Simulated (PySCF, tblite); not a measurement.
# ClF: changes of charge, part 1 of 2

Aim: compute the changes of charge of ClF (`FCl`).

Computed with tblite 0.8.0 and PySCF 2.14.0 and routines of our own; the level stands in each step. Atoms count from 0.

**Measured values to compare with.**

These values for the free ClF molecule come from reference works and suit a general check of a calculation better than a fine test.

The equilibrium Cl–F distance is given as $1.63$ Å [4], and a second compilation has $1.6281$ Å [5]. The two agree on rounding, and the equilibrium distance can be set directly beside a computed energy minimum.

For the bond dissociation energy, the compiled values are $61.0$ kcal/mol at 298 K [1], $60.5$ kcal/mol [2] and $60.3$ kcal/mol [3], a span of $0.7$ kcal/mol. A static bond energy computed without spin-orbit coupling lies above the 0 K dissociation energy by roughly 2 kcal/mol, about half of it zero-point energy and half the spin-orbit lowering of the free atoms, while the 298 K enthalpy is itself roughly 1 kcal/mol above the 0 K value.

The formation enthalpies agree less well. At 298 K one compilation gives $-13.5$ kcal/mol [10] and another $-50.3$ kJ/mol [11], or about $-12$ kcal/mol; an old value for 0 K is $-12.12 \pm 0.6$ kcal/mol [9]. The quantity hardly changes between these temperatures, so all three can be compared. Taken with the well-known enthalpies of the free atoms, the 298 K bond energy implies about $-13$ kcal/mol, which favours the more negative figure; the other two are doubtful.

The dipole moment is $0.88$ D [4] or $0.89$ D [6], which tests the magnitude of a computed dipole to about a hundredth of a debye.

The quadrupole coupling constant $eqQ$ of $^{35}$Cl is $-146.0$ MHz [8], and the same magnitude appears unsigned in another compilation [7]. A computed field gradient at chlorine must first be converted with a nuclear quadrupole moment, whose adopted value affects the comparison.

Sources

[1] a printed reference work, on bond dissociation energies of gaseous molecules
[2] a printed reference work, on bond properties of heteronuclear diatomic molecules
[3] a printed reference work, on bond lengths and energies of heteronuclear diatomics
[4] a printed reference work, on bond lengths and dipole moments of small molecules
[5] a printed reference work, on bond force constants and lengths of diatomic molecules
[6] a printed reference work, on preparation and properties of halogen fluorides
[7] a printed reference work, on nuclear quadrupole coupling in diatomic halides
[8] a printed reference work, on nuclear quadrupole coupling constants in molecules
[9] a printed reference work, on enthalpies of formation of small gas molecules
[10] a printed reference work, on thermodynamic properties of gaseous interhalogen compounds
[11] a printed reference work, on standard thermodynamic properties of inorganic substances

Compared below:

From NIST CCCBDB values in ase.data.cccbdb_ip, for the gas of ClF: ionisation energy 12.77 eV (vertical); ionisation energy 12.66 eV (adiabatic).

How close the calculation comes is told below.

### 1 The starting structure

2 atoms, charge 0, multiplicity 1; geometry from: start built from the parent or by distance geometry.

### 2 Relaxing the molecule with GFN2-xTB

Job settings and geometry (Å):

```
{"job": {"kind": "relax", "xc": "GFN2-xTB", "basis": "xTB"}, "charge": 0, "multiplicity": 1}
F      0.864300    -0.006100    -0.005300
Cl    -0.858800     0.008700    -0.023000
```

Started as:

```
$ OMP_NUM_THREADS=1 python redox_run.py task.json out
```

This one command runs all jobs of the session in turn.

The log of the run:

```text
step      E/eV     max force
  0    -250.83600    0.760
  1    -250.84846    0.381
  2    -250.85226    0.038
  3    -250.85229    0.002
```

Along the way:

| step | energy from step 0 (eV) | largest force (eV/Å) |
| --- | --- | --- |
| 0 | 0.0000 | 0.7601 |
| 1 | -0.0125 | 0.3810 |
| 2 | -0.0163 | 0.0380 |
| 3 | -0.0163 | 0.0020 |

The bond:

| bond | before (Å) | after (Å) | change (Å) |
| --- | --- | --- | --- |
| F0–Cl1 | 1.723 | 1.682 | -0.042 |

The end geometry stands in the next job.

### 3 Harmonic vibrations with GFN2-xTB

Job settings and geometry (Å):

```
{"job": {"kind": "ir", "xc": "GFN2-xTB", "basis": "xTB"}, "charge": 0, "multiplicity": 1}
F      0.843533    -0.005940    -0.005495
Cl    -0.838019     0.008476    -0.022802
```

The log of the run:

```text
mode    cm-1     km/mol
  1     664.5     74.80
ZPE 3.975  H(298)-E 12.987  G(298)-E -52.237 kJ/mol  S 218.76 J/(mol K)
```

Which atoms move in the most intense modes:

| cm⁻¹ | km/mol | atoms |
| --- | --- | --- |
| 664 | 74.8 | F0 65 %, Cl1 35 % |

### 4 Geometry optimisation at PBE0-D3(BJ)/ma-def2-SVP

Job settings and geometry (Å):

```
{"job": {"xc": "PBE0", "basis": "ma-def2-SVP", "d3": "d3bj", "grid": 1, "kind": "geom"}, "charge": 0, "multiplicity": 1}
F      0.843533    -0.005940    -0.005495
Cl    -0.838019     0.008476    -0.022802
```

The log of the run:

```text
step   0  E = -559.48961075  max force = 0.017513
step   1  E = -559.49014116  max force = 0.005510
step   2  E = -559.49019121  max force = 0.000591
step   3  E = -559.49019229  max force = 0.000029
optimisation converged
```

Run time: 2.1 s. Hardware: 1 thread of Arm Neoverse N1, shared host.

Relaxation path:

| step | energy from step 0 (eV) | largest force component (eV/Å) |
| --- | --- | --- |
| 0 | 0.0000 | 0.9006 |
| 1 | -0.0144 | 0.2833 |
| 2 | -0.0158 | 0.0304 |
| 3 | -0.0158 | 0.0015 |

The bond:

| bond | before (Å) | after (Å) | change (Å) |
| --- | --- | --- | --- |
| F0–Cl1 | 1.682 | 1.647 | -0.034 |

The final coordinates are the input of the step that follows.

| at the end point | value |
| --- | --- |
| point group (found at 0.08 Å tolerance) | Cinfv |
| rotational constants (GHz, main isotopes) | 15.128, 15.128 |
| dipole moment (D) | 1.17 |

### 5 Harmonic vibrations (ClF): PBE0-D3(BJ)/ma-def2-SVP

Job settings and geometry (Å):

```
{"job": {"xc": "PBE0", "basis": "ma-def2-SVP", "d3": "d3bj", "grid": 2, "kind": "hessian"}, "charge": 0, "multiplicity": 1}
F      0.826393    -0.003212    -0.008765
Cl    -0.820879     0.005748    -0.019532
```

The log of the run:

```text
coarse grid: 2712 points
cycle   1  E = -559.4180078740  dE =  1.108e-01  |g| = 2.865e-01  |ddm| = 1.440e+00
cycle   2  E = -559.3996976862  dE =  1.831e-02  |g| = 4.289e-01  |ddm| = 4.900e-01
cycle   3  E = -559.4323445676  dE = -3.265e-02  |g| = 7.656e-02  |ddm| = 3.074e-01
cycle   4  E = -559.4333844182  dE = -1.040e-03  |g| = 8.584e-03  |ddm| = 5.116e-02
cycle   5  E = -559.4334013111  dE = -1.689e-05  |g| = 1.359e-03  |ddm| = 9.183e-03
cycle   6  E = -559.4334017822  dE = -4.711e-07  |g| = 7.757e-05  |ddm| = 1.618e-03
final grid: 23352 points
cycle   7  E = -559.4901297256  dE = -2.697e-06  |g| = 2.275e-03  |ddm| = 5.742e-03
cycle   8  E = -559.4901276708  dE =  2.055e-06  |g| = 4.089e-03  |ddm| = 4.722e-03
cycle   9  E = -559.4901308486  dE = -3.178e-06  |g| = 3.110e-04  |ddm| = 2.682e-03
cycle  10  E = -559.4901308675  dE = -1.892e-08  |g| = 2.463e-05  |ddm| = 3.495e-04
cycle  11  E = -559.4901308676  dE = -9.868e-11  |g| = 5.805e-06  |ddm| = 2.261e-05
converged SCF energy = -559.4901308676

mode    cm-1
  1     798.1
ZPE 4.774  H(298)-E 13.657  G(298)-E -51.286 kJ/mol  S 217.82 J/(mol K)
```

It took 3.9 s on 1 thread of Arm Neoverse N1, shared host.

Zero-point energy 4.77 kJ/mol (xTB gave 3.98).

### 6 Single point (ClF): PBE0-D3(BJ)/ma-def2-TZVP

Geometry: PBE0-D3(BJ)/ma-def2-SVP.

Job settings and geometry (Å):

```
{"job": {"kind": "sp", "xc": "PBE0", "basis": "ma-def2-TZVP", "d3": "d3bj", "grid": 2}, "charge": 0, "multiplicity": 1}
F      0.826393    -0.003212    -0.008765
Cl    -0.820879     0.005748    -0.019532
```

The log of the run:

```text
coarse grid: 2712 points
cycle   1  E = -559.7486685141  dE =  1.228e-01  |g| = 3.489e-01  |ddm| = 1.131e+00
cycle   2  E = -559.7148701307  dE =  3.380e-02  |g| = 5.676e-01  |ddm| = 4.090e-01
cycle   3  E = -559.7662656404  dE = -5.140e-02  |g| = 8.141e-02  |ddm| = 2.803e-01
cycle   4  E = -559.7673481247  dE = -1.082e-03  |g| = 1.521e-02  |ddm| = 4.319e-02
cycle   5  E = -559.7673944960  dE = -4.637e-05  |g| = 2.161e-03  |ddm| = 1.072e-02
cycle   6  E = -559.7673954272  dE = -9.312e-07  |g| = 2.512e-04  |ddm| = 1.615e-03
final grid: 23352 points
cycle   7  E = -559.7712713818  dE = -9.986e-06  |g| = 2.520e-03  |ddm| = 6.623e-03
cycle   8  E = -559.7712711717  dE =  2.101e-07  |g| = 2.471e-03  |ddm| = 3.242e-03
cycle   9  E = -559.7712720083  dE = -8.366e-07  |g| = 1.128e-03  |ddm| = 1.823e-03
cycle  10  E = -559.7712722030  dE = -1.946e-07  |g| = 4.906e-05  |ddm| = 4.666e-04
cycle  11  E = -559.7712722033  dE = -3.483e-10  |g| = 1.438e-05  |ddm| = 3.806e-05
converged SCF energy = -559.7712722033
```

Wall time 0.8 s (1 thread of Arm Neoverse N1, shared host).

### 7 Single point (ClF+ (doublet)): PBE0-D3(BJ)/ma-def2-TZVP

Geometry: PBE0-D3(BJ)/ma-def2-SVP, that of another charge or spin state.

Job settings and geometry (Å):

```
{"job": {"kind": "sp", "xc": "PBE0", "basis": "ma-def2-TZVP", "d3": "d3bj", "grid": 2}, "charge": 1, "multiplicity": 2}
F      0.826393    -0.003212    -0.008765
Cl    -0.820879     0.005748    -0.019532
```

The log of the run:

```text
final grid: 23352 points
cycle   1  E = -559.2908414290  dE = -2.991e-02  |g| = 1.877e-01  |ddm| = 4.533e-01
cycle   2  E = -559.2870448072  dE =  3.797e-03  |g| = 2.094e-01  |ddm| = 2.876e-01
cycle   3  E = -559.2967760688  dE = -9.731e-03  |g| = 1.373e-01  |ddm| = 1.656e-01
cycle   4  E = -559.3028875824  dE = -6.112e-03  |g| = 1.022e-02  |ddm| = 5.988e-02
cycle   5  E = -559.3029347958  dE = -4.721e-05  |g| = 2.056e-03  |ddm| = 6.815e-03
cycle   6  E = -559.3029385874  dE = -3.792e-06  |g| = 1.054e-03  |ddm| = 2.346e-03
cycle   7  E = -559.3029398368  dE = -1.249e-06  |g| = 6.344e-04  |ddm| = 1.639e-03
cycle   8  E = -559.3029401414  dE = -3.046e-07  |g| = 4.793e-05  |ddm| = 9.291e-04
cycle   9  E = -559.3029401456  dE = -4.182e-09  |g| = 1.504e-05  |ddm| = 1.039e-04
converged SCF energy = -559.3029401456
```

Run time: 1.4 s. Hardware: 1 thread of Arm Neoverse N1, shared host.

### 8 Relaxing the molecule with GFN2-xTB

This step treats ClF+ (doublet), labelled `F[Cl+]` (the label fixes atoms and charge, not where charge and spin sit).

Job settings and geometry (Å):

```
{"job": {"kind": "relax", "xc": "GFN2-xTB", "basis": "xTB"}, "charge": 1, "multiplicity": 2}
F      0.842600    -0.009300    -0.014000
Cl    -0.831600     0.014400    -0.042500
```

The log of the run:

```text
step      E/eV     max force
  0    -233.07315    1.398
  1    -233.11566    0.709
  2    -233.12780    0.144
  3    -233.12826    0.011
  4    -233.12826    0.000
```

Along the way:

| step | energy from step 0 (eV) | largest force (eV/Å) |
| --- | --- | --- |
| 0 | 0.0000 | 1.3983 |
| 1 | -0.0425 | 0.7092 |
| 2 | -0.0547 | 0.1440 |
| 3 | -0.0551 | 0.0110 |
| 4 | -0.0551 | 0.0000 |

The bond:

| bond | before (Å) | after (Å) | change (Å) |
| --- | --- | --- | --- |
| F0–Cl1 | 1.675 | 1.600 | -0.075 |

The final coordinates are the input of the step that follows.

### 9 Harmonic vibrations with GFN2-xTB

Job settings and geometry (Å):

```
{"job": {"kind": "ir", "xc": "GFN2-xTB", "basis": "xTB"}, "charge": 1, "multiplicity": 2}
F      0.805347    -0.008801    -0.014681
Cl    -0.794319     0.013874    -0.041913
```

The log of the run:

```text
mode    cm-1     km/mol
  1     698.6     63.26
ZPE 4.178  H(298)-E 13.152  G(298)-E -53.489 kJ/mol  S 223.51 J/(mol K)
```

Which atoms move in the most intense modes:

| cm⁻¹ | km/mol | atoms |
| --- | --- | --- |
| 699 | 63.3 | F0 65 %, Cl1 35 % |

### 10 Relaxing the molecule at PBE0-D3(BJ)/ma-def2-SVP

This step treats ClF+ (doublet), labelled `F[Cl+]` (the label fixes atoms and charge, not where charge and spin sit).

Job settings and geometry (Å):

```
{"job": {"xc": "PBE0", "basis": "ma-def2-SVP", "d3": "d3bj", "grid": 1, "kind": "geom"}, "charge": 1, "multiplicity": 2}
F      0.805347    -0.008801    -0.014681
Cl    -0.794319     0.013874    -0.041913
```

The log of the run:

```text
step   0  E = -559.01725259  max force = 0.031925
step   1  E = -559.01858260  max force = 0.010225
step   2  E = -559.01870968  max force = 0.001615
step   3  E = -559.01871324  max force = 0.000054
optimisation converged
```

Run time: 2.7 s. Hardware: 1 thread of Arm Neoverse N1, shared host.

Step by step:

| step | energy from step 0 (eV) | largest force component (eV/Å) |
| --- | --- | --- |
| 0 | 0.0000 | 1.6417 |
| 1 | -0.0362 | 0.5258 |
| 2 | -0.0396 | 0.0830 |
| 3 | -0.0397 | 0.0028 |

The bond:

| bond | before (Å) | after (Å) | change (Å) |
| --- | --- | --- | --- |
| F0–Cl1 | 1.600 | 1.554 | -0.046 |

The end geometry stands in the next job.

| at the end point | value |
| --- | --- |
| point group (found at 0.08 Å tolerance) | Cinfv |
| rotational constants (GHz, main isotopes) | 17.009, 17.009 |
| ⟨S²⟩ | 0.753 |

### 11 Harmonic vibrations (ClF+ (doublet), F[Cl+]): PBE0-D3(BJ)/ma-def2-SVP

Job settings and geometry (Å):

```
{"job": {"xc": "PBE0", "basis": "ma-def2-SVP", "d3": "d3bj", "grid": 2, "kind": "hessian"}, "charge": 1, "multiplicity": 2}
F      0.782223    -0.005038    -0.019200
Cl    -0.771195     0.010111    -0.037394
```

The log of the run:

```text
coarse grid: 2712 points
cycle   1  E = -558.8959659979  dE =  7.564e-01  |g| = 3.547e-01  |ddm| = 1.171e+00
cycle   2  E = -558.8861675078  dE =  9.798e-03  |g| = 4.304e-01  |ddm| = 7.277e-01
cycle   3  E = -558.9437908661  dE = -5.762e-02  |g| = 2.284e-01  |ddm| = 4.270e-01
cycle   4  E = -558.9619008805  dE = -1.811e-02  |g| = 6.775e-03  |ddm| = 1.290e-01
cycle   5  E = -558.9619338581  dE = -3.298e-05  |g| = 3.700e-03  |ddm| = 1.187e-02
cycle   6  E = -558.9619420259  dE = -8.168e-06  |g| = 1.012e-03  |ddm| = 4.157e-03
final grid: 23352 points
cycle   7  E = -559.0186844964  dE = -3.835e-06  |g| = 1.624e-03  |ddm| = 4.772e-03
cycle   8  E = -559.0186812474  dE =  3.249e-06  |g| = 3.364e-03  |ddm| = 3.400e-03
cycle   9  E = -559.0186856416  dE = -4.394e-06  |g| = 2.959e-04  |ddm| = 2.208e-03
cycle  10  E = -559.0186856746  dE = -3.303e-08  |g| = 1.152e-04  |ddm| = 2.382e-04
cycle  11  E = -559.0186856859  dE = -1.127e-08  |g| = 2.932e-05  |ddm| = 1.861e-04
cycle  12  E = -559.0186856867  dE = -8.093e-10  |g| = 7.589e-06  |ddm| = 5.308e-05
cycle  13  E = -559.0186856867  dE = -5.343e-11  |g| = 2.424e-06  |ddm| = 1.380e-05
converged SCF energy = -559.0186856867

mode    cm-1
  1     945.6
ZPE 5.656  H(298)-E 14.452  G(298)-E -51.804 kJ/mol  S 222.22 J/(mol K)
```

Wall time 7 s (1 thread of Arm Neoverse N1, shared host).

Zero-point energy 5.66 kJ/mol (xTB gave 4.18).

### 12 Single point (ClF): PBE0-D3(BJ)/ma-def2-TZVP

Geometry: PBE0-D3(BJ)/ma-def2-SVP, that of another charge or spin state.

Job settings and geometry (Å):

```
{"job": {"kind": "sp", "xc": "PBE0", "basis": "ma-def2-TZVP", "d3": "d3bj", "grid": 2}, "charge": 0, "multiplicity": 1}
F      0.782223    -0.005038    -0.019200
Cl    -0.771195     0.010111    -0.037394
```

The log of the run:

```text
coarse grid: 2712 points
cycle   1  E = -559.7492452568  dE =  2.456e-01  |g| = 3.321e-01  |ddm| = 1.172e+00
cycle   2  E = -559.7353548779  dE =  1.389e-02  |g| = 4.410e-01  |ddm| = 3.332e-01
cycle   3  E = -559.7635431729  dE = -2.819e-02  |g| = 8.472e-02  |ddm| = 2.214e-01
cycle   4  E = -559.7646937611  dE = -1.151e-03  |g| = 1.298e-02  |ddm| = 4.309e-02
cycle   5  E = -559.7647287522  dE = -3.499e-05  |g| = 2.046e-03  |ddm| = 9.796e-03
cycle   6  E = -559.7647295584  dE = -8.062e-07  |g| = 1.901e-04  |ddm| = 1.599e-03
final grid: 23352 points
cycle   7  E = -559.7689958986  dE = -1.047e-05  |g| = 2.392e-03  |ddm| = 7.075e-03
cycle   8  E = -559.7689959865  dE = -8.794e-08  |g| = 1.955e-03  |ddm| = 2.890e-03
cycle   9  E = -559.7689964608  dE = -4.743e-07  |g| = 8.190e-04  |ddm| = 1.481e-03
cycle  10  E = -559.7689965620  dE = -1.011e-07  |g| = 6.449e-05  |ddm| = 3.532e-04
cycle  11  E = -559.7689965626  dE = -5.957e-10  |g| = 1.537e-05  |ddm| = 4.350e-05
converged SCF energy = -559.7689965626
```

Wall time 0.75 s (1 thread of Arm Neoverse N1, shared host).

### 13 Single point (ClF+ (doublet), F[Cl+]): PBE0-D3(BJ)/ma-def2-TZVP

Geometry: PBE0-D3(BJ)/ma-def2-SVP.

Job settings and geometry (Å):

```
{"job": {"kind": "sp", "xc": "PBE0", "basis": "ma-def2-TZVP", "d3": "d3bj", "grid": 2}, "charge": 1, "multiplicity": 2}
F      0.782223    -0.005038    -0.019200
Cl    -0.771195     0.010111    -0.037394
```

The log of the run:

```text
final grid: 23352 points
cycle   1  E = -559.3019155355  dE = -3.213e-02  |g| = 1.807e-01  |ddm| = 4.558e-01
cycle   2  E = -559.3076048457  dE = -5.689e-03  |g| = 1.211e-01  |ddm| = 2.480e-01
cycle   3  E = -559.3108652856  dE = -3.260e-03  |g| = 5.931e-02  |ddm| = 1.015e-01
cycle   4  E = -559.3119413412  dE = -1.076e-03  |g| = 9.355e-03  |ddm| = 2.788e-02
cycle   5  E = -559.3119758683  dE = -3.453e-05  |g| = 1.559e-03  |ddm| = 5.738e-03
cycle   6  E = -559.3119775717  dE = -1.703e-06  |g| = 5.084e-04  |ddm| = 1.497e-03
cycle   7  E = -559.3119778590  dE = -2.873e-07  |g| = 2.510e-04  |ddm| = 7.465e-04
cycle   8  E = -559.3119779075  dE = -4.844e-08  |g| = 1.761e-05  |ddm| = 3.488e-04
cycle   9  E = -559.3119779079  dE = -4.350e-10  |g| = 3.531e-06  |ddm| = 3.607e-05
converged SCF energy = -559.3119779079
```

Wall time 1.4 s (1 thread of Arm Neoverse N1, shared host).

### 14 Single point (ClF− (doublet)): PBE0-D3(BJ)/ma-def2-TZVP

Geometry: PBE0-D3(BJ)/ma-def2-SVP, that of another charge or spin state.

Job settings and geometry (Å):

```
{"job": {"kind": "sp", "xc": "PBE0", "basis": "ma-def2-TZVP", "d3": "d3bj", "grid": 2}, "charge": -1, "multiplicity": 2}
F      0.826393    -0.003212    -0.008765
Cl    -0.820879     0.005748    -0.019532
```

The log of the run:

```text
final grid: 23352 points
cycle   1  E = -559.6769558819  dE =  6.872e-02  |g| = 5.469e-01  |ddm| = 4.077e+00
cycle   2  E = -559.5892105189  dE =  8.775e-02  |g| = 8.046e-01  |ddm| = 4.154e+00
cycle   3  E = -559.7940273997  dE = -2.048e-01  |g| = 1.033e-01  |ddm| = 1.141e+00
cycle   4  E = -559.7988366489  dE = -4.809e-03  |g| = 4.422e-02  |ddm| = 2.379e-01
cycle   5  E = -559.7994530532  dE = -6.164e-04  |g| = 3.921e-03  |ddm| = 2.780e-02
cycle   6  E = -559.7994619549  dE = -8.902e-06  |g| = 1.677e-03  |ddm| = 2.326e-02
cycle   7  E = -559.7994640733  dE = -2.118e-06  |g| = 7.000e-04  |ddm| = 1.592e-02
cycle   8  E = -559.7994644603  dE = -3.870e-07  |g| = 1.349e-04  |ddm| = 5.126e-03
cycle   9  E = -559.7994644755  dE = -1.516e-08  |g| = 3.236e-05  |ddm| = 9.315e-04
cycle  10  E = -559.7994644760  dE = -5.480e-10  |g| = 4.173e-06  |ddm| = 7.753e-05
converged SCF energy = -559.7994644760
```

It took 1.6 s on 1 thread of Arm Neoverse N1, shared host.

### 15 Geometry optimisation with GFN2-xTB

This step treats ClF− (doublet), labelled `[Cl-].[F]` (the label fixes atoms and charge, not where charge and spin sit).

Job settings and geometry (Å):

```
{"job": {"kind": "relax", "xc": "GFN2-xTB", "basis": "xTB"}, "charge": -1, "multiplicity": 2}
F      0.842600    -0.009300    -0.014000
Cl    -0.831600     0.014400    -0.042500
```

The log of the run:

```text
step      E/eV     max force
  0    -255.48325    9.796
  1    -257.23140    3.286
  2    -257.55727    1.484
  3    -257.67484    0.613
  4    -257.70873    0.240
  5    -257.71692    0.078
  6    -257.71813    0.018
  7    -257.71821    0.002
```

Along the way:

| step | energy from step 0 (eV) | largest force (eV/Å) |
| --- | --- | --- |
| 0 | 0.0000 | 9.7964 |
| 1 | -1.7482 | 3.2858 |
| 2 | -2.0740 | 1.4844 |
| 3 | -2.1916 | 0.6131 |
| 4 | -2.2255 | 0.2401 |
| 5 | -2.2337 | 0.0780 |
| 6 | -2.2349 | 0.0180 |
| 7 | -2.2350 | 0.0020 |

The bond:

| bond | before (Å) | after (Å) | change (Å) |
| --- | --- | --- | --- |
| F0–Cl1 | 1.675 | 2.380 | +0.706 |

The end geometry stands in the next job.

### 16 Vibrational analysis with GFN2-xTB

Job settings and geometry (Å):

```
{"job": {"kind": "ir", "xc": "GFN2-xTB", "basis": "xTB"}, "charge": -1, "multiplicity": 2}
F      1.195364    -0.014329    -0.008042
Cl    -1.184337     0.019402    -0.048552
```

The log of the run:

```text
mode    cm-1     km/mol
  1     212.2      1.60
ZPE 1.269  H(298)-E 11.368  G(298)-E -59.389 kJ/mol  S 237.32 J/(mol K)
```

The strongest bands and the atoms that carry them (share of the mass-weighted mode):

| cm⁻¹ | km/mol | atoms |
| --- | --- | --- |
| 212 | 1.6 | F0 65 %, Cl1 35 % |

### 17 Optimising the geometry at PBE0-D3(BJ)/ma-def2-SVP

This step treats ClF− (doublet), labelled `[Cl-].[F]` (the label fixes atoms and charge, not where charge and spin sit).

Job settings and geometry (Å):

```
{"job": {"xc": "PBE0", "basis": "ma-def2-SVP", "d3": "d3bj", "grid": 1, "kind": "geom"}, "charge": -1, "multiplicity": 2}
F      0.826393    -0.003212    -0.008765
Cl    -0.820879     0.005748    -0.019532
```

The log of the run:

```text
step   0  E = -559.51883332  max force = 0.191702
step   1  E = -559.57013793  max force = 0.087959
step   2  E = -559.58922316  max force = 0.035960
step   3  E = -559.59458620  max force = 0.014156
step   4  E = -559.59587707  max force = 0.004441
step   5  E = -559.59604515  max force = 0.000934
step   6  E = -559.59605292  max force = 0.000086
optimisation converged
```

Run time: 4.6 s. Hardware: 1 thread of Arm Neoverse N1, shared host.

The steps of the relaxation:

| step | energy from step 0 (eV) | largest force component (eV/Å) |
| --- | --- | --- |
| 0 | 0.0000 | 9.8577 |
| 1 | -1.3961 | 4.5230 |
| 2 | -1.9154 | 1.8491 |
| 3 | -2.0613 | 0.7279 |
| 4 | -2.0965 | 0.2284 |
| 5 | -2.1010 | 0.0480 |
| 6 | -2.1013 | 0.0044 |

The bond:

| bond | before (Å) | after (Å) | change (Å) |
| --- | --- | --- | --- |
| F0–Cl1 | 1.647 | 2.254 | +0.607 |

The end geometry stands in the next job.

| at the end point | value |
| --- | --- |
| point group (found at 0.08 Å tolerance) | Cinfv |
| rotational constants (GHz, main isotopes) | 8.078, 8.078 |
| ⟨S²⟩ | 0.755 |

(Continued in part 2 of 2.)
